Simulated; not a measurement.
# Sn at fixed geometry

The system is Sn, a database entry, slightly rescaled. Wanted, at the geometry given: gap or metal, charges, bonding, and the stress on the cell.

Computed, not measured: unnamed code, DFT, PBEsol, no spin polarisation, plane waves, PAW.

### 1 The system as given

Symmetry: Fd-3m, No. 227, cubic system. Conventional cell: a = 6.455 Å, b = 6.455 Å, c = 6.455 Å, α = 90.00°, β = 90.00°, γ = 90.00°. Around Sn (site symmetry -43m) lie 4 Sn at 2.80 Å.

The coordinates stand in the input below.

The run starts from a saved solution of this cell (checkpoint.read), perhaps found on another mesh.

### 2 Self-consistent run

The input, input.yaml:

```yaml
crystal:
  lattice:
    - [0.0, 3.22765918, 3.22765918]
    - [3.22765918, 0.0, 3.22765918]
    - [3.22765918, 3.22765918, 0.0]
  atoms:
    - { symbol: Sn, position: [0.0, 0.0, 0.0] }
    - { symbol: Sn, position: [0.25, 0.25, 0.25] }
  symmetry: { tolerance: 0.0003 }
kpoints:
  mp_grid: { grid: [9, 9, 9], shift: [0, 0, 0] }
  band_path:
    path:
      - [0.0, 0.0, 0.0]
      - [0.5, 0.0, 0.5]
      - [0.625, 0.25, 0.625]
      - [0.375, 0.375, 0.75]
      - [0.0, 0.0, 0.0]
      - [0.5, 0.5, 0.5]
      - [0.5, 0.25, 0.75]
      - [0.5, 0.0, 0.5]
    npoints: 8
magnetization:
  spin_polarized: false
scf:
  occupations: { method: fermi_dirac }
  lower_state_search: "off"
  max_iter: 200
hamiltonian:
  pseudopotentials: { kind: paw }
  xc: pbesol
basis:
  ecutwfc: 420
  fft_grid_basis: typed
output:
  forces: true
  stress: true
  eigenvalues: true
  bader: true
  populations: true
  elf: true
  write_potential: true
  volumetric_format: npy
  dos:
    e_range: [-12, 8]
    de: 0.05
    projected: { site_lists: { Sn: [Sn] } }
checkpoint:
  read: saved_state
```

What does the calculation give? Wanted: largest force; pressure; character.

As calculated:

```
                                                 quantity                 value
                                            largest force            0.000 eV/Å
                                                 pressure               1.8 GPa
                                                character                 metal
density of states, mean within 0.25 eV of the Fermi level  0.07 per eV per cell
```

Bands barely cross the Fermi level: a semimetal or poor metal at this level, where functional and spin-orbit coupling decide; within 0.25 eV of the Fermi level the density of states averages 0.07 per eV per cell, mostly Sn p (75 %) and Sn s (23 %). At 1.8 GPa the cell is compressed and would expand.

Against the measured gap of Sn, -0.413 eV (direct; quoted in “Compositional dependence of the direct and indirect band gaps in Ge1-ySny alloys from room temperature photoluminescence”, 2014, arxiv:1406.0448), the calculated 0.00 eV is off by +0.41 eV. The calculation is for zero temperature, without spin-orbit coupling, at a pressure of 1.8 GPa, and reads a Kohn-Sham gap on the points sampled.

**Sources of the measured values.**

Gray tin (α-Sn): measured properties of the diamond-structure phase

In gray tin each atom is bound covalently to four tetrahedral neighbours in the diamond structure (Fd-3m), and reference works give a cubic lattice constant of 6.4892 Å at room temperature [4] and a density of 5.75 g/cm³ [7]. This open structure is the stable one only below the transition to metallic white tin at 286.2 K, so gray tin at room temperature is metastable.

The two phases lie close in energy. Forming gray tin from white tin at the transition has a compiled enthalpy of −2.25 kJ/mol [2]. That figure includes the thermal and zero-point energies of both phases, whose difference is not negligible beside so small a quantity, and it should not be equated with a static energy difference.

The lattice vibrations were measured on a bulk crystal at 90 K by inelastic neutron scattering, and the frequencies are quoted here from a compilation. The optical mode at Γ lies at 6.00 ± 0.06 THz [1]. At X the modes are TA 1.25 ± 0.06, LA/LO 4.67 ± 0.06 and TO 5.51 ± 0.08 THz; at L they are TA 1.00 ± 0.04, LA 4.15 ± 0.04, LO 4.89 ± 0.08 and TO 5.74 ± 0.12 THz [1]. The compiled molar heat capacity at constant pressure is 19.09 J/(mol K) at 100 K [1] and 25.656 J/(mol K) at the transition [2]. A compiled standard entropy of 44.8 J/(mol K) [8] is slightly above the usual value, near 44.

The bonding leaves no gap between filled and empty states: the compiled band gap at 300 K is 0.0 eV [6], as expected of a zero-gap semimetal. The light electron at Γ8 has a density-of-states mass of 0.0236 ± 0.0002 m₀ at 1.3 K [10]. Interband magnetoreflection gives hole masses of 0.195 m₀ at Γ8 and 0.058 m₀ at Γ7 [10]. Infrared reflectance at room temperature gives a high-frequency dielectric constant of 24 [9].

At higher energies, reflectance shows a valence-band splitting of 0.47 eV in the E1 peak [14]. The same compilation places the X4 to X1 transition at 3.5 eV at room temperature [14], but this is an old assignment of the E2 peak, and the number is safer as a peak position than as a level separation at X.

One value comes from a strained film. For 20 nm of α-Sn grown by molecular-beam epitaxy on InSb(100), under about 0.22 % in-plane compression, conversion electron Mössbauer spectroscopy at room temperature gives a ¹¹⁹Sn isomer shift of 2.13 ± 0.01 mm/s relative to SnO₂ [5]. The α-Sn peak dominates the spectra, with a small SnO₂ peak beside it [5].

Some values filed under gray tin belong to white tin and are no test of the diamond structure. Among them are the superconducting critical temperature of 3.722 ± 0.001 K [13], the resistivity of 11.4 × 10⁻⁶ Ω cm at 20 °C [11] and the sublimation enthalpy of 301.2 ± 1.7 kJ/mol at 298.15 K [3]. A linear expansion coefficient of 21.2 × 10⁻⁶ /K at room temperature [12] probably belongs there too, since gray tin expands far less.

Sources

[1] a printed reference work, on heat capacities and phonon frequencies of group IV semiconductors
[2] a printed reference work, on thermodynamic properties of polymorphic elements and minerals
[3] a printed reference work, on standard thermochemical values of elements and compounds
[4] a printed reference work, on crystal structure and properties of common semiconductors
[5] "Structural and electronic properties of the pure and stable elemental 3D topological Dirac semimetal $\alpha$-Sn" (2019, arXiv:1912.01470)
[6] a printed reference work, on band gaps and properties of common semiconductors
[7] a printed reference work, on properties of elemental and III-V semiconductors
[8] a printed reference work, on standard thermodynamic properties of inorganic and organic substances
[9] a printed reference work, on dielectric, optical and structural data of semiconductors
[10] a printed reference work, on effective masses and transport in group IV semiconductors
[11] a printed reference work, on electrical resistivities of metals, alloys and insulators
[12] a printed reference work, on dielectric and thermal expansion data for electronic materials
[13] a printed reference work, on critical temperatures and properties of superconducting elements
[14] a printed reference work, on interband reflectance and modulation spectroscopy of semiconductors

From “Compositional dependence of the direct and indirect band gaps in Ge1-ySny alloys from room temperature photoluminescence”, 2014, arxiv:1406.0448, for a bulk crystal of Sn: band gap -0.413 eV (direct).

The run behind this (2 atoms in its input) took 14 s on one thread (processor not recorded). The program was a development build.
